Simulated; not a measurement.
BaTiO₃ (P4mm) from a database of computed structures, relaxed with r2SCAN in a PAW code. The symmetry is P4mm (No. 99, tetragonal); conventional cell a = 3.972 Å, c = 4.113 Å, 12.98 Å³ an atom. Ba has 12 O at 2.79–2.93 Å; Ti has 6 O at 1.82–2.29 Å; O has 2 Ti at 1.99 Å and 4 Ba at 2.79–2.93 Å; O has 2 Ti at 1.82–2.29 Å and 4 Ba at 2.81 Å. The values are computed, non-magnetic.

Space group P4mm (No. 99). a = 3.972 Å, b = 3.972 Å, c = 4.113 Å, α = 90.00°, β = 90.00°, γ = 90.00°
```json
{"atom": "Ba", "site": "1b", "symmetry": "4mm", "x": "0.5000", "y": "0.5000", "z": "0.5850"}
{"atom": "Ti", "site": "1a", "symmetry": "4mm", "x": "0.0000", "y": "0.0000", "z": "0.1032"}
{"atom": "O", "site": "2c", "symmetry": "2mm.", "x": "0.0000", "y": "0.5000", "z": "0.0629"}
{"atom": "O", "site": "1a", "symmetry": "4mm", "x": "0.0000", "y": "0.0000", "z": "0.5460"}
```

Calculated gaps on this cell:

| level | k mesh | gap (eV) | edges | least direct gap (eV) |
| --- | --- | --- | --- | --- |
| PBE+SOC | 6×6×6 | 1.87 | M–A (0.96) → Γ | 2.30 |
| r2SCAN | 6×6×6 | 2.23 | A → Γ | 2.70 |
| HSE06 | 4×4×4 | 3.31 | A → Γ | 3.77 |
| PBE0 | 4×4×4 | 4.06 | A → Γ | 4.51 |

Question: What do measurements give for lattice constant a, lattice constant c, and how far off are the calculations?

Answer:
Comparison with experiment:
- Lattice constant a, measured 3.992 Å: PBE 3.985 (-0.2 %), r2SCAN 3.972 (-0.5 %), PBEsol 3.955 (-0.9 %). Source: 3.992 Å (tetragonal a; a printed reference work on polaron shifts and dielectric constants of oxides).
- Lattice constant c, measured 4.032 Å: PBE 4.200 (+4.2 %), r2SCAN 4.113 (+2.0 %), PBEsol 4.045 (+0.3 %). Source: 4.032 Å (tetragonal c; a printed reference work on polaron shifts and dielectric constants of oxides).
The calculated lattice is static; the measured one holds thermal expansion and zero-point motion. Reports marked as nanostructured, strained, doped, implanted or mixed samples, and transport gaps, were set aside.

Only the levels marked +SOC include spin-orbit coupling.

The meshes of the hybrids are coarse, so their gaps aren't converged to the digits shown.

Run times: 10 timed runs behind this took 5.5 s to 2.5 min of wall time each (median 60 s), on 4 threads of AMD EPYC (Zen 3). Among them: PBE band structure (5 atoms), 5.5 s; r2SCAN single point (5 atoms), 8.2 s; r2SCAN relaxation (5 atoms), 58 s; PBEsol relaxation (5 atoms), 61 s; HSE06 single point (5 atoms), 93 s; PBEsol phonon run, 2.5 min. Launch command: `dft run input.yaml --threads 4 --pin off --max-ram 6451MiB --backend cpu --events-out ev --progress --plain --runs-dir out`. This isn't a like-for-like benchmark. The hosts were shared, so the times are rough. The program was a development build.
